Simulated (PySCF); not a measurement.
**Br2: fields and orbitals**

Aim: take Br2 and compute its lowest excited states, pull one bond apart with RHF, UHF and CASSCF, localise its valence orbitals, see where an electron leaves and enters and analyse its density (charges, bond critical points, surface potential).

Computed with PySCF 2.14.0. Level: levels as typed in each script, gas phase, geometry from GFN2-xTB.

**Experimental background.**

Measured properties of the free Br₂ molecule

All values concern gaseous Br₂, and all except those from [15] are compiled in reference works. The equilibrium bond length of the ground state, from molecular spectroscopy, is 228.10 pm [2]. The rotational constants are Bₑ = 0.082107 cm⁻¹ and B₀ = 0.081948 cm⁻¹ [6]. For ⁷⁹Br₂ the harmonic wavenumber ωₑ is 325.321 cm⁻¹ from molecular spectroscopy [2] and 325.26 ± 0.1 cm⁻¹ from resonance Raman scattering of the gas [7]. Another compiled harmonic value is 323.2 cm⁻¹ [8]. The isotopologue matters at this level, since ωₑ of ⁷⁹Br⁸¹Br lies about 2 cm⁻¹ below that of ⁷⁹Br₂.

The spectroscopic dissociation energy D₀ is 1.9707 eV [2]. Spin-orbit coupling stabilises the separated atoms more than the molecule and lowers this energy by roughly 0.3 eV, which is decisive for a calculation that omits it; zero-point motion takes off a further 0.02 eV. At 298 K the bond dissociation energy is given as 46.1 kcal/mol [1] and 193 kJ/mol [3], which agree after conversion.

The formation enthalpy of the gas is 30.91 kJ/mol at 298 K, relative to liquid bromine [4], and 10.922 ± 0.03 kcal/mol at 0 K [5], where the stable element is solid. Both therefore include the cohesion of a condensed phase.

The first ionisation potential is 10.52 eV [12], and the average dipole polarizability is 7.02 × 10⁻²⁴ cm³ [11].

Two Rydberg states were reached from the ground state by (2+1) REMPI in a supersonic jet in helium, at a rotational temperature of about 25 K. The v = 1 level of [²Π₁/₂]c 5d; 0g⁺ was excited at a two-photon energy of about 81405 cm⁻¹ [15]. For the v = 2 level of [²Π₃/₂]c 6d; 0g⁺ the one-photon energy was 40666.5 cm⁻¹ [15], and the transition takes two such photons. These are energies of single vibronic levels, not vertical excitation energies.

Two other bond lengths are 2.284 Å [10] and an average length of 2.286 Å [9]; the equilibrium length above is the one to compare with a calculated energy minimum.

The electron affinity is less certain. It is given as 2.6 eV [14] and 2.53 eV [13], the latter an older value that later measurements place slightly lower.

An absorption maximum of 483 nm is given for ⁷⁹Br₂ [7]. It belongs to the ³Π(0u⁺) component and is not the maximum of the visible band as a whole, which lies near 415 nm.

Sources

[1] a printed reference work, on bond dissociation energies of gaseous molecules
[2] a printed reference work, on vibration-rotation spectra and constants of diatomic molecules
[3] a printed reference work, on chemical bond energies of small molecules
[4] a printed reference work, on standard thermodynamic data and third law
[5] a printed reference work, on enthalpies of formation of small gas molecules
[6] a printed reference work, on rotational constants and moments of inertia of molecules
[7] a printed reference work, on resonance Raman spectroscopy of diatomic species
[8] a printed reference work, on vibrational spectra and constants of diatomic molecules
[9] a printed reference work, on bond lengths and bond energies of small molecules
[10] a printed reference work, on preparation and properties of halogen fluorides
[11] a printed reference work, on average electric dipole polarizabilities of molecules
[12] a printed reference work, on ionic radii, ionisation potentials and electron affinities
[13] a printed reference work, on electron affinities and ionization energies of molecules
[14] a printed reference work, on molecular dipole moments, polarizabilities and electron affinities
[15] "Predissociation Dynamics of Br2 in the [2Π1/2]c5d; 0g+ and [2Π3/2]c6d; 0g+ Rydberg States by Velocity Map Imaging Study" (2022, doi:10.1021/acsomega.2c02921)

This is context; the session makes no direct comparison.

**1. The starting structure**

SMILES `BrBr`, 2 atoms, charge 0, spin multiplicity 1.

Bond lengths: Br1–Br2 2.281 Å.

As a file:

```
Br    1.1407    0.0000    0.0000
Br   -1.1407    0.0000    0.0000
```

**2. Excited states (CAM-B3LYP/def2-svpd)**

Input file input.py:

```python
import numpy as np
from pyscf import gto, scf, dft, tdscf
from pyscf.scf import atom_ks, atom_hf
from scipy.linalg import block_diag

def solve(mol, dm0=None, hcore=None):
    mf = (dft.UKS if mol.spin else dft.RKS)(mol, xc='camb3lyp')
    mf.grids.level = 3
    mf = mf.density_fit(auxbasis='def2-universal-jkfit')
    mf.conv_tol, mf.max_cycle = 1e-8, 80
    if hcore is not None:
        mf.get_hcore = lambda *args: hcore
    mf.kernel(dm0)
    if not mf.converged:
        mf = mf.newton().run(mf.mo_coeff, mf.mo_occ, max_cycle=30)
    assert mf.converged, 'SCF not converged'
    return mf

mol = gto.M(atom='''
Br     1.14071     0.00000     0.00000
Br    -1.14071     0.00000     0.00000
''', basis='def2-svpd', charge=0, spin=0, verbose=4)
mf = solve(mol)
td = mf.TDA()
td.nstates, td.singlet, td.conv_tol = 5, True, 1e-5
td.kernel()
td.analyze()
x, y = np.array([p[0] for p in td.xy]), np.array([p[1] + 0 * p[0] for p in td.xy])
f, mu = td.oscillator_strength(), td.transition_dipole()
nto = [td.get_nto(state=i + 1, verbose=4) for i in range(len(td.e))]
# spherically averaged free atoms, for the promolecule
atm = atom_ks.get_atm_nrks(mol, xc='camb3lyp')
pro = block_diag(*[(atm[a[0]][2] * atm[a[0]][3]) @ atm[a[0]][2].T for a in mol._atom])
np.savez('result.npz', e=td.e, f=f, ok=td.converged, w=[n[0] for n in nto], nto=[n[1] for n in nto], x=x, y=y, c=mf.mo_coeff, occ=mf.mo_occ, eps=mf.mo_energy, pro=pro, mu=mu)
```

Run with:

```bash
> OMP_NUM_THREADS=1 python input.py
```

Output:

```text
[ENV] PYSCF_TMPDIR <dir>
[ENV] PYSCF_MAX_MEMORY 1650
[INPUT] verbose = 4
[INPUT] num. atoms = 2
[INPUT] num. electrons = 70
[INPUT] charge = 0
[INPUT] spin (= nelec alpha-beta = 2S) = 0
[INPUT] symmetry False subgroup None
[INPUT] Mole.unit = angstrom
[INPUT] Symbol           X                Y                Z      unit          X                Y                Z       unit  Magmom
[INPUT]  1 Br     1.140710000000   0.000000000000   0.000000000000 AA    2.155629487553   0.000000000000   0.000000000000 Bohr   0.0
[INPUT]  2 Br    -1.140710000000   0.000000000000   0.000000000000 AA   -2.155629487553   0.000000000000   0.000000000000 Bohr   0.0

nuclear repulsion = 284.139739012107
number of shells = 30
number of NR pGTOs = 166
number of NR cGTOs = 82
basis = def2-svpd
ecp = {}

******** <class 'pyscf.df.df_jk.DFRKS'> ********
method = DFRKS
initial guess = minao
damping factor = 0
level_shift factor = 0
DIIS = <class 'pyscf.scf.diis.CDIIS'>
diis_start_cycle = 1
diis_space = 8
diis_damp = 0
SCF conv_tol = 1e-08
SCF conv_tol_grad = None
SCF max_cycles = 80
direct_scf = False
XC library pyscf.dft.libxc version 7.0.0
    S. Lehtola, C. Steigemann, M. J.T. Oliveira, and M. A.L. Marques.,  SoftwareX 7, 1–5 (2018)
XC functionals = camb3lyp
    T. Yanai, D. P. Tew, and N. C. Handy.,  Chem. Phys. Lett. 393, 51 (2004)
radial grids:
    Treutler-Ahlrichs [JCP 102, 346 (1995); DOI:10.1063/1.469408] (M4) radial grids

becke partition: Becke, JCP 88, 2547 (1988); DOI:10.1063/1.454033
pruning grids: <function nwchem_prune at 0x7c37bdd3f600>
grids dens level: 3
symmetrized grids: False
atomic radii adjust function: <function treutler_atomic_radii_adjust at 0x7c37bdd3fba0>
small_rho_cutoff = 0
Set gradient conv threshold to 0.0001
Initial guess from minao.
tot grids = 40848
******** <class 'pyscf.df.df.DF'> ********
auxbasis = def2-universal-jkfit
******** <class 'pyscf.df.df.DF'> ********
auxbasis = auxmol.basis = def2-universal-jkfit
init E= -5145.8847816308
  HOMO = -0.314916539757205  LUMO = -0.163279787509201  gap/eV = 4.12625
cycle= 1 E= -5147.91752906214  delta_E= -2.03  |g|= 0.249  |ddm|= 1.76
  HOMO = -0.364754760960406  LUMO = -0.116583333376185  gap/eV = 6.75309
cycle= 2 E= -5147.92258570029  delta_E= -0.00506  |g|= 0.186  |ddm|= 0.332
  HOMO = -0.348090397545854  LUMO = -0.0977452702862598  gap/eV = 6.81224
cycle= 3 E= -5147.92727164817  delta_E= -0.00469  |g|= 0.0075  |ddm|= 0.165
  HOMO = -0.349237663751607  LUMO = -0.0976473037293912  gap/eV = 6.84612
cycle= 4 E= -5147.92729103389  delta_E= -1.94e-05  |g|= 0.000769  |ddm|= 0.00942
  HOMO = -0.349236036065609  LUMO = -0.0975915369834568  gap/eV = 6.84760
cycle= 5 E= -5147.92729153579  delta_E= -5.02e-07  |g|= 0.00017  |ddm|= 0.00167
  HOMO = -0.349239626593375  LUMO = -0.0975953370553779  gap/eV = 6.84759
cycle= 6 E= -5147.92729154301  delta_E= -7.22e-09  |g|= 4.88e-05  |ddm|= 0.000204
  HOMO = -0.349247529841958  LUMO = -0.0976040518786538  gap/eV = 6.84757
Extra cycle  E= -5147.9272915434  delta_E= -3.89e-10  |g|= 3.29e-05  |ddm|= 8.34e-05
converged SCF energy = -5147.9272915434

******** <class 'pyscf.tdscf.rks.TDA'> for <class 'pyscf.df.df_jk.DFRKS'> ********
nstates = 5 singlet
deg_eia_thresh = 1.000e-03
wfnsym = None
conv_tol = 1e-05
eigh lindep = 1e-12
eigh level_shift = 0
eigh max_cycle = 100

Excitation energies (eV)
[2.88497795 2.88497795 5.1385405  5.1385405  7.60598202]

** Singlet excitation energies and oscillator strengths **
Excited State   1:      2.88498 eV    429.76 nm  f=0.0006
      34 -> 36        0.69836
Excited State   2:      2.88498 eV    429.76 nm  f=0.0006
      35 -> 36       -0.69836
Excited State   3:      5.13854 eV    241.28 nm  f=0.0000
      33 -> 36       -0.70138
Excited State   4:      5.13854 eV    241.28 nm  f=0.0000
      32 -> 36       -0.70138
Excited State   5:      7.60598 eV    163.01 nm  f=0.0000
      35 -> 37       -0.67663
      35 -> 41        0.17615

** Transition electric dipole moments (AU) **
state          X           Y           Z        Dip. S.      Osc.
  1         0.0000     -0.0911     -0.0037      0.0083      0.0006
  2        -0.0000     -0.0037      0.0911      0.0083      0.0006
  3        -0.0000     -0.0000      0.0000      0.0000      0.0000
  4         0.0000      0.0000     -0.0000      0.0000      0.0000
  5         0.0000      0.0000     -0.0000      0.0000      0.0000

** Transition velocity dipole moments (imaginary part, AU) **
state          X           Y           Z        Dip. S.      Osc.
  1        -0.0000     -0.0950     -0.0038      0.0090      0.0569
  2         0.0000     -0.0038      0.0950      0.0090      0.0569
  3        -0.0000      0.0000     -0.0000      0.0000      0.0000
  4         0.0000     -0.0000      0.0000      0.0000      0.0000
  5         0.0000     -0.0000     -0.0000      0.0000      0.0000

** Transition magnetic dipole moments (imaginary part, AU) **
state          X           Y           Z
  1        -0.0000      0.0000      0.0000
  2        -0.0000      0.0000      0.0000
  3         0.0000      0.6398     -0.0130
  4         0.0000     -0.0130     -0.6398
  5         0.0000      1.1474      0.0854
State 1: 2.88498 eV  NTO largest component 0.9963614057173907
    occ-NTO: 0.992581 (MO #34)
    vir-NTO: 0.996831 (MO #36)
State 2: 2.88498 eV  NTO largest component 0.9963614067871769
    occ-NTO: 0.992581 (MO #35)
    vir-NTO: 0.996831 (MO #36)
State 3: 5.13854 eV  NTO largest component 0.9954277173419188
    occ-NTO: 0.997920 (MO #33)
    vir-NTO: 0.996252 (MO #36)
State 4: 5.13854 eV  NTO largest component 0.9954277173419207
    occ-NTO: 0.997920 (MO #32)
    vir-NTO: 0.996252 (MO #36)
State 5: 7.60598 eV  NTO largest component 0.9864275446442848
    occ-NTO: 0.996147 (MO #35)
    vir-NTO: 0.967180 (MO #37)
Spherically averaged atomic KS for {'Br'}

******** <class 'pyscf.scf.atom_ks.AtomSphAverageRKS'> ********
method = AtomSphAverageRKS
initial guess = vsap
damping factor = 0
level_shift factor = 0
diis_start_cycle = 1
diis_space = 12
SCF conv_tol = 1e-09
SCF conv_tol_grad = None
SCF max_cycles = 50
direct_scf = True
direct_scf_tol = 1e-13
XC library pyscf.dft.libxc version 7.0.0
    S. Lehtola, C. Steigemann, M. J.T. Oliveira, and M. A.L. Marques.,  SoftwareX 7, 1–5 (2018)
XC functionals = camb3lyp
    T. Yanai, D. P. Tew, and N. C. Handy.,  Chem. Phys. Lett. 393, 51 (2004)
radial grids:
    Treutler-Ahlrichs [JCP 102, 346 (1995); DOI:10.1063/1.469408] (M4) radial grids

becke partition: Becke, JCP 88, 2547 (1988); DOI:10.1063/1.454033
pruning grids: <function nwchem_prune at 0x7c37bdd3f600>
grids dens level: 3
symmetrized grids: False
atomic radii adjust function: <function treutler_atomic_radii_adjust at 0x7c37bdd3fba0>
User specified grid scheme (100, 434)
small_rho_cutoff = 0
Set gradient conv threshold to 3.16228e-05
tot grids = 22928
init E= -2289.6911027785
cycle= 1 E= -2289.69621574076  delta_E= -0.00511  |g|=    0  |ddm|= 0.247
cycle= 2 E= -2289.6983434445  delta_E= -0.00213  |g|=    0  |ddm|= 0.253
cycle= 3 E= -2289.70095719657  delta_E= -0.00261  |g|=    0  |ddm|= 0.128
cycle= 4 E= -2289.70099353013  delta_E= -3.63e-05  |g|=    0  |ddm|= 0.037
cycle= 5 E= -2289.7010385715  delta_E= -4.5e-05  |g|=    0  |ddm|= 0.0178
cycle= 6 E= -2289.70103915046  delta_E= -5.79e-07  |g|=    0  |ddm|= 0.00447
cycle= 7 E= -2289.70103986834  delta_E= -7.18e-07  |g|=    0  |ddm|= 0.00221
cycle= 8 E= -2289.7010398775  delta_E= -9.16e-09  |g|=    0  |ddm|= 0.000565
cycle= 9 E= -2289.70103988884  delta_E= -1.13e-08  |g|=    0  |ddm|= 0.00028
cycle= 10 E= -2289.70103988898  delta_E= -1.39e-10  |g|=    0  |ddm|= 7.06e-05
Extra cycle  E= -2289.70103988907  delta_E= -9.09e-11  |g|=    0  |ddm|= 5.26e-05
Atomic HF for atom  Br  converged. SCF energy = -2289.70103988907
```

Run time: 15 s. Hardware: 1 thread of AMD EPYC 9R45 (Zen 5), shared host; peak memory 0.33 GiB.

The free atoms at the end serve only for the promolecule density; their printed energies are not used.

**3. What the saved matrices give**

TDA singlet states:

```csv
state,energy (eV),f,leading pair's weight
S1,2.88,0.001,1.00
S2,2.88,0.001,1.00
S3,5.14,0.000,0.99
S4,5.14,0.000,0.99
S5,7.61,0.000,0.99
```

[end of part 1 of 4]
